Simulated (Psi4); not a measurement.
# CH3 (SMILES [CH3]): UPBE/cc-pVTZ (sweep point 9)

Aim: the vertical ionisation energy of CH3 at UPBE/cc-pVTZ (sweep point 9), from 2 runs. 

The results are computed with Psi4 1.11.

**What is known from experiment.**

The values concern the free radical, except for two hyperfine splittings taken in condensed surroundings.

The adiabatic ionisation energy from ZEKE photoelectron spectroscopy of the gas-phase radical is 9.8380 ± 0.0004 eV, as compiled in [4]. Other reference works give 9.843 eV [5] and 9.84 eV [6] for the first ionisation energy.

The compiled electron affinity is 0.08 ± 0.03 eV [1]. Photoelectron imaging at 3.5 eV of a fragment from photodissociated pyruvate anions gave an adiabatic value of about 0.1 eV; the fragment was identified as CH₃⁻ with the help of a molecular dynamics simulation [2]. This is a consistency check rather than a finer measurement.

The compiled enthalpy of formation at 298 K is 145.7 kJ/mol [7] or 146.7 kJ/mol [8], and a standard value of 145.7 kJ/mol also appears in [9]. At 0 K it is 150.0 kJ/mol [8], the more direct counterpart of a calculation without thermal terms. At 298.16 K the gas has a compiled heat capacity Cp of 9.25 cal/(mol K) and an entropy of 46.38 cal/(mol K) [3].

The compiled H₂C–H dissociation energy is 462 kJ/mol [5], which matches a bond enthalpy near 298 K. A static well depth lies higher by roughly 30 kJ/mol, mainly because the radical loses zero-point energy when the bond breaks.

The radical is planar, with H–C–H angles of 120° [11]. Compiled C–H lengths are 1.074 Å [5], 1.079 Å [11] and 1.091 Å [10]. The last is unusually long against the accepted length of about 1.08 Å, and the other two are not a test at the level of a few thousandths of an ångström.

The isotropic ¹³C coupling, measured by EPR in liquid solution, is 3.85 mT as compiled in [13]. Out-of-plane vibration mixes carbon s character into the singly occupied orbital, so a calculation at the fixed planar geometry should fall below this value.

For CD₃, made by 248 nm photolysis of CD₃CN in a frozen ionic liquid at 50 K, the line separation is 3.3 G, against a quoted literature value of 3.4 G; the lines overlap the signal of another radical [12]. A calculated proton coupling must be divided by about 6.5 before its magnitude is compared.

Sources

[1] a printed reference work, on electron affinities of molecules and radicals
[2] "Photochemistry of the pyruvate anion produces CO2, CO, CH3–, CH3, and a low energy electron" (2022, doi:10.1038/s41467-022-28582-4)
[3] a printed reference work, on ab initio thermochemistry of hydrogen abstraction reactions
[4] a printed reference work, on photoelectron spectroscopy and thermochemistry of reactive organic molecules
[5] a printed reference work, on structure and properties of AH3 type molecules
[6] a printed reference work, on gas-phase proton affinities and ionisation energies
[7] a printed reference work, on hydrocarbon photochemistry in outer planet atmospheres
[8] a printed reference work, on gas-phase enthalpies of formation of atmospheric species
[9] a printed reference work, on standard thermodynamic properties of chemical substances
[10] a printed reference work, on fitting interatomic potentials for hydrocarbons
[11] a printed reference work, on INDO calculated versus experimental small molecule geometries
[12] "EPR Study of Radicals in Irradiated Ionic Liquids and Implications for the Radiation Stability of Ionic Liquid-Based Extraction Systems" (2007, arXiv:physics/0703027)
[13] a printed reference work, on EPR hyperfine couplings of sigma-type organic radicals

This is context; the session makes no direct comparison.

**1. The molecule**

CH3: 4 atoms, total charge 0, spin state doublet. As SMILES, `[CH3]`. The coordinates come from a PBE0-D4/def2-TZVP relaxation.

Bond lengths: C1–H2 1.080 Å, C1–H3 1.080 Å, C1–H4 1.080 Å. Angles: H2–C1–H3 120.0°, H2–C1–H4 120.0°, H3–C1–H4 120.0°.

**2. A single-point energy at UPBE/cc-pVTZ (sweep point 9)**

Contents of ch3.in:

```
memory 1.6 GB

molecule {
  0 2
  C      0.000000     0.000000     0.000000
  H      0.091200     0.901900     0.587200
  H     -0.883200    -0.167600    -0.598700
  H      0.792000    -0.734300     0.011400
  symmetry c1
}

set reference uks
set puream true
set scf_type pk
set dft_radial_points 99
set dft_spherical_points 590
set maxiter 150

energy("pbe/cc-pVTZ")
print_variables()
```

The run is started by

```sh
$ psi4 ch3.in ch3.out -n 1
```

ch3.out, cut to the lines that bear on the results:

```text
[...]
  Running in c1 symmetry.
[...]
  Nuclear repulsion =    9.667585378401819
[...]
  Multiplicity = 2
[...]
  Nalpha       = 5
  Nbeta        = 4
[...]
    Number of basis functions: 72
[...]
   @UKS iter   1:   -39.59783557997093   -2.66599e-01   8.42812e-03 DIIS/ADIIS
[...]
   @UKS iter   7:   -39.78762152783857   -1.16281e-08   2.27942e-07 DIIS
[...]
   @S^2 Observed:                7.537302914E-01
[...]
    Orbital Energies [Eh]
    ---------------------
    Alpha Occupied:
       1A     -9.897248     2A     -0.618946     3A     -0.374465
       4A     -0.374455     5A     -0.196123
    Alpha Virtual:
       6A      0.033117     7A      0.100165     8A      0.100167
       9A      0.225778    10A      0.225786    11A      0.273580
      12A      0.297442    13A      0.443465    14A      0.443832
      15A      0.443840    16A      0.516347    17A      0.516352
      18A      0.796790    19A      0.834872    20A      0.853622
      21A      0.853635    22A      0.919978    23A      1.028720
      24A      1.028742    25A      1.208389    26A      1.208395
[...]
  @UKS Final Energy:   -39.78762152783857
   => Energetics <=
    Nuclear Repulsion Energy =              9.6675853784018191
    One-Electron Energy =                 -71.6530863897903316
    Two-Electron Energy =                  28.6216789700608629
    DFT Exchange-Correlation Energy =      -6.4237994865109238
    Empirical Dispersion Energy =           0.0000000000000000
    VV10 Nonlocal Energy =                  0.0000000000000000
    Total Energy =                        -39.7876215278385743
[...]
 Multipole Moments:
 ------------------------------------------------------------------------------------
     Multipole            Electronic (a.u.)      Nuclear  (a.u.)        Total (a.u.)
 ------------------------------------------------------------------------------------
 L = 1.  Multiply by 2.5417464519 to convert [e a0] to [Debye]
 Dipole X            :          0.0000052            0.0000000            0.0000052
 Dipole Y            :          0.0000095            0.0000000            0.0000095
 Dipole Z            :          0.0000575           -0.0000749           -0.0000174
 Magnitude           :                                                    0.0000205
[...]
```

Run time: 7.5 s. Hardware: 1 thread of Intel Xeon Platinum 8488C (Sapphire Rapids), shared host; peak memory 0.76 GiB.

**3. The singlet cation, same level**

Contents of ch3.inp:

```
memory 1.6 GB

molecule mol {
  1 1
  C      0.000000     0.000000     0.000000
  H      0.091200     0.901900     0.587200
  H     -0.883200    -0.167600    -0.598700
  H      0.792000    -0.734300     0.011400
  units angstrom
  symmetry c1
}

set {
  basis                cc-pVTZ
  puream               true
  scf_type             pk
  dft_radial_points    99
  dft_spherical_points 590
}

e, wfn = energy("pbe", return_wfn=True)
print_variables()
```

The run is started by

```sh
$ psi4 -n 1 ch3.inp ch3.out
```

ch3.out, cut to the lines that bear on the results:

```text
[...]
  Running in c1 symmetry.
[...]
  Nuclear repulsion =    9.667585378401819
[...]
  Multiplicity = 1
[...]
  Nalpha       = 4
  Nbeta        = 4
[...]
    Number of basis functions: 72
[...]
   @RKS iter   1:   -39.39194916204886   -6.07128e-02   3.39463e-03 ADIIS/DIIS
[...]
   @RKS iter   5:   -39.42017563470904   -2.07866e-07   7.10496e-07 DIIS
[...]
    Orbital Energies [Eh]
    ---------------------
    Doubly Occupied:
       1A    -10.348948     2A     -0.986712     3A     -0.738466
       4A     -0.738455
[...]
  @RKS Final Energy:   -39.42017563470904
   => Energetics <=
    Nuclear Repulsion Energy =              9.6675853784018191
    One-Electron Energy =                 -68.1679506415066356
    Two-Electron Energy =                  25.1905435613670505
    DFT Exchange-Correlation Energy =      -6.1103539329712699
    Empirical Dispersion Energy =           0.0000000000000000
    VV10 Nonlocal Energy =                  0.0000000000000000
    Total Energy =                        -39.4201756347090395
[...]
 Multipole Moments:
 ------------------------------------------------------------------------------------
     Multipole            Electronic (a.u.)      Nuclear  (a.u.)        Total (a.u.)
 ------------------------------------------------------------------------------------
 L = 1.  Multiply by 2.5417464519 to convert [e a0] to [Debye]
 Dipole X            :         -0.0000039            0.0000000           -0.0000039
 Dipole Y            :         -0.0000072            0.0000000           -0.0000072
 Dipole Z            :          0.0000613           -0.0000749           -0.0000136
 Magnitude           :                                                    0.0000159
[...]
```

It took 4.8 s on 1 thread of Intel Xeon Platinum 8488C (Sapphire Rapids), shared host; peak memory 0.76 GiB.

**4. Outcome**

At UPBE/cc-pVTZ (sweep point 9):

```
                                          quantity         value
                         doublet CH3: total energy  -39.78762 Eh
                        doublet CH3: dipole moment        0.00 D
   doublet CH3: HOMO energy (highest over α and β)      -5.34 eV
    doublet CH3: LUMO energy (lowest over α and β)      -2.78 eV
                                 doublet CH3: ⟨S²⟩         0.754
                      singlet cation: total energy  -39.42018 Eh
                       singlet cation: HOMO energy     -20.09 eV
                       singlet cation: LUMO energy     -14.53 eV
                     singlet cation: HOMO–LUMO gap       5.56 eV
vertical ionisation energy (to the singlet cation)      9.999 eV
```

In words: Removing an electron at fixed nuclei costs 10.00 eV (965 kJ/mol). 
